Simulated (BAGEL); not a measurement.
**A workflow on singlet CN+**

Aim: a single-point energy (singlet CN+, HF/6-31+G*), then a single-point energy (doublet CN, NEVPT2(3,3)/6-31+G*) of CN. 

Program for the calculation: BAGEL 1.2.2.

**Experimental background.**

**Q: What is the bond length?**
A: Reference works give 1.1718 Å for the gas-phase molecule in its ²Σ ground state [1, 2]. This is the equilibrium separation, derived from molecular spectroscopy [1].

**Q: Where does the C–N stretch lie?**
A: The compiled harmonic wavenumber of gaseous ¹²C¹⁴N is 2068.705 cm⁻¹ [1], the value to set beside a harmonic calculation. Anharmonicity lowers the observed fundamental by roughly 26 cm⁻¹. A gas-phase fundamental of 2046.16 cm⁻¹, quoted from earlier work [4], lies only 22.5 cm⁻¹ below the harmonic value and so appears about 4 cm⁻¹ too high. In solid argon, infrared spectra place the band at 2044.4 cm⁻¹ [3, 4], and that of ¹³CN at 2002.2 cm⁻¹ [4]. These are fundamentals of the trapped radical, which the matrix may shift slightly from the gas.

**Q: What is known of electronic excitation, ionisation and electron attachment?**
A: Laser-induced fluorescence in acetonitrile or methane/nitrogen plasmas excites the B ²Σ⁺ ← X ²Σ⁺ transition at 387 nm [7]; this is a pump wavelength, not a measured absorption maximum. The compiled first ionisation energy is 14 eV [11], a rounded value. For the electron affinity, reference works give 3.82 eV [5] and 3.862 eV [6]; the second agrees with the accepted value, while the first is older and slightly low.

**Q: How strong is the bond, and what is the enthalpy of formation?**
A: The compiled dissociation energy D₀ is 755.6 kJ/mol [10], roughly 10 kJ/mol above the value now accepted. Compiled enthalpies of formation of the gas are 423 ± 4 kJ/mol [8] and, at 0 K, 456 ± 12 kJ/mol [9]. Both are old values, lying on either side of the roughly 440 kJ/mol now accepted, and the difference between them is far too large to come from temperature. None of these three energies is suited to a fine test.

Sources

[1] a printed reference work, on spectroscopic constants of diatomic molecules
[2] a printed reference work, on bond properties of heteronuclear diatomic molecules
[3] "Cyanides, Isocyanides, and Hydrides of Zn, Cd and Hg from Metal Atom and HCN Reactions: Matrix Infrared Spectra and Electronic Structure Calculations" (2021, doi:10.1002/cphc.202100011)
[4] "(Noble Gas) n ‐NC+ Molecular Ions in Noble Gas Matrices: Matrix Infrared Spectra and Electronic Structure Calculations" (2021, doi:10.1002/chem.202103142)
[5] a printed reference work, on molecular dipole moments, polarizabilities and electron affinities
[6] a printed reference work, on electron affinities and ionization of atoms and molecules
[7] a printed reference work, on laser-induced fluorescence detection of plasma species
[8] a printed reference work, on thermochemical and electrochemical data tables
[9] a printed reference work, on standard thermodynamic properties of substances
[10] a printed reference work, on spatial-energy parameters and molecular dissociation energies
[11] a printed reference work, on molecular orbital description of homonuclear diatomic molecules

This is context; the session makes no direct comparison.

### Step 1. The molecule

CN+ has 2 atoms, charge +1, and is taken as a singlet. As SMILES of the parent species, `[C]#N`. The shape is that of a PBE0-D4/def2-TZVP optimisation. That shape belongs to the parent species and isn't relaxed for this state.

Bond lengths: C1–N2 1.160 Å.

### Step 2. The energy at HF/6-31+G(d) (density fitting with svp-jkfit, spherical functions) (run 1)

The input, calc.json:

```json
{ "bagel" : [

{
  "title" : "molecule",
  "basis" : "6-31+gs.json",
  "df_basis" : "svp-jkfit",
  "angstrom" : "true",
  "geometry" : [
    { "atom" : "C", "xyz" : [       0.495600,      -0.160400,       0.255200 ] },
    { "atom" : "N", "xyz" : [      -0.495600,       0.160400,      -0.255200 ] }
  ]
},

{ "title" : "hf", "charge" : 1 },

{ "title" : "print", "file" : "orbitals.molden", "orbitals" : "true" }

]}
```

The basis set 6-31+G* is read from a file made from the Basis Set Exchange's data (not shown).

Run with:

```bash
$ BAGEL_NUM_THREADS=1 BAGEL calc.json > calc.out
```

Standard output:

```text
* using 1 threads per process

  ===============================================================
  ===============================================================

  *** Geometry ***

  { "atom" : "C", "xyz" : [      0.936548,     -0.303112,      0.482258 ] },
  { "atom" : "N", "xyz" : [     -0.936548,      0.303112,     -0.482258 ] },

  Number of auxiliary basis functions:      152

  Since a DF basis is specified, we compute 2- and 3-index integrals:
    o Being stored without compression. Storage requirement is 0.002 GB

  Number of basis functions:       36
  Number of electrons      :       13

    * METHOD: MOLECULE                             0.01

  *** RHF ***

  === Nuclear Repulsion ===
    19.1577415723

      * DIIS with orbital gradients will be used.

  === RHF iteration (6-31+gs.json) ===
      0        -91.48988354          0.03952029           0.00
      1        -91.34783461          0.06710232           0.00
      2        -91.61000501          0.00272463           0.00
      3        -91.61114343          0.00136563           0.00
      4        -91.61176101          0.00111980           0.00
      5        -91.61256406          0.00046863           0.00
      6        -91.61274570          0.00010581           0.00
      7        -91.61275003          0.00002208           0.00
      8        -91.61275009          0.00000882           0.00
      9        -91.61275009          0.00000582           0.00
     10        -91.61275009          0.00000044           0.00
     11        -91.61275009          0.00000013           0.00
     12        -91.61275009          0.00000007           0.00
     13        -91.61275009          0.00000003           0.00
     14        -91.61275009          0.00000001           0.00
    * SCF iteration converged.

    * Permanent dipole moment:
           (   -0.966945,     0.312950,    -0.497911) a.u.

    * METHOD: HF                                   0.03

    * METHOD: PRINT                                0.00

  ===============================================================
```

Wall time 0.36 s (1 thread of Intel Xeon 6975P-C (Granite Rapids), shared host); peak memory 0.08 GiB.

### Step 3. Doublet neutral CN: the energy at NEVPT2(3,3)/6-31+G(d) (density fitting with svp-jkfit, spherical functions, 3 states averaged) (run 2)

The input, calc.json:

```json
{ "bagel": [

{
  "title": "molecule",
  "basis": "6-31+gs.json",
  "df_basis": "svp-jkfit",
  "angstrom": "true",
  "geometry": [
    { "atom": "C", "xyz": [       0.495600,      -0.160400,       0.255200 ] },
    { "atom": "N", "xyz": [      -0.495600,       0.160400,      -0.255200 ] }
  ]
},

{ "title": "hf", "charge": 1 },

{ "title": "casscf", "nstate": 3, "nact": 3, "nclosed": 5, "nspin": 1, "active": [3, 7, 18], "maxiter": 200, "natocc": "true" },

{
  "title": "nevpt2",
  "nstate": 3,
  "nact": 3,
  "nclosed": 5,
  "nspin": 1,
  "active": [3, 7, 18],
  "maxiter": 200,
  "natocc": "true",
  "ncore": 2,
  "istate": 0
}

]}
```

The basis set 6-31+G* is read from a file made from the Basis Set Exchange's data (not shown).

Run with:

```bash
$ BAGEL_NUM_THREADS=1 BAGEL calc.json > calc.out
```

Standard output:

```text
* using 1 threads per process

  ===============================================================
  ===============================================================

  *** Geometry ***

  { "atom" : "C", "xyz" : [      0.936548,     -0.303112,      0.482258 ] },
  { "atom" : "N", "xyz" : [     -0.936548,      0.303112,     -0.482258 ] },

  Number of auxiliary basis functions:      152

  Since a DF basis is specified, we compute 2- and 3-index integrals:
    o Being stored without compression. Storage requirement is 0.002 GB

  Number of basis functions:       36
  Number of electrons      :       13

    * METHOD: MOLECULE                             0.02

  *** RHF ***

  === Nuclear Repulsion ===
    19.1577415723

      * DIIS with orbital gradients will be used.

[... 6 lines left out ...]
    * SCF iteration converged.
[... 1 line left out ...]
    * Permanent dipole moment:
[... 28 lines left out ...]
    * Second-order optimization converged. *
[... 11 lines left out ...]
      2  2 *     -91.35389960     2.65e-15      0.00

     * ci vector, state   0, <S^2> = 0.7500
       2a.    -0.9979690622
       2.a     0.0534268061

     * ci vector, state   1, <S^2> = 0.7500
       a2.    -0.9898529038
       2.a     0.1360386382

     * ci vector, state   2, <S^2> = 0.7500
       2.a     0.9883964284
       a2.     0.1335417631
       2a.     0.0570849626

    * METHOD: CASSCF                               0.06

    * freezing 2 orbitals

  === DF-NEVPT2 calculation ===

    * 3-index integral transformation done
    * assembly done

      NEVPT2 state 0 correlation energy:   -0.3023798167      0.01

          (+0)     -0.1506607200
          (+0)'    -0.0296961832
          (+1)     -0.0380890133
          (+1)'    -0.0024762715
          (+2)     -0.0006178030
          (-1)     -0.0655664130
          (-1)'    -0.0064137870
          (-2)     -0.0088596256

      NEVPT2 state 0 total energy:        -92.4738115215

    * METHOD: NEVPT2                               0.01

  ===============================================================
```

Run time: 0.4 s. Hardware: 1 thread of Intel Xeon 6975P-C (Granite Rapids), shared host; peak memory 0.14 GiB.

### Step 4. What came out

| quantity | value |
| --- | --- |
| run 1, HF/6-31+G*: total energy | -91.61275 Eh |
| run 1, HF/6-31+G*: HOMO energy | -24.97 eV |
| run 1, HF/6-31+G*: LUMO energy | -14.34 eV |
| run 1, HF/6-31+G*: HOMO–LUMO gap | 10.63 eV |
| doublet neutral CN: energy of root 0 | -92.47381 Eh |
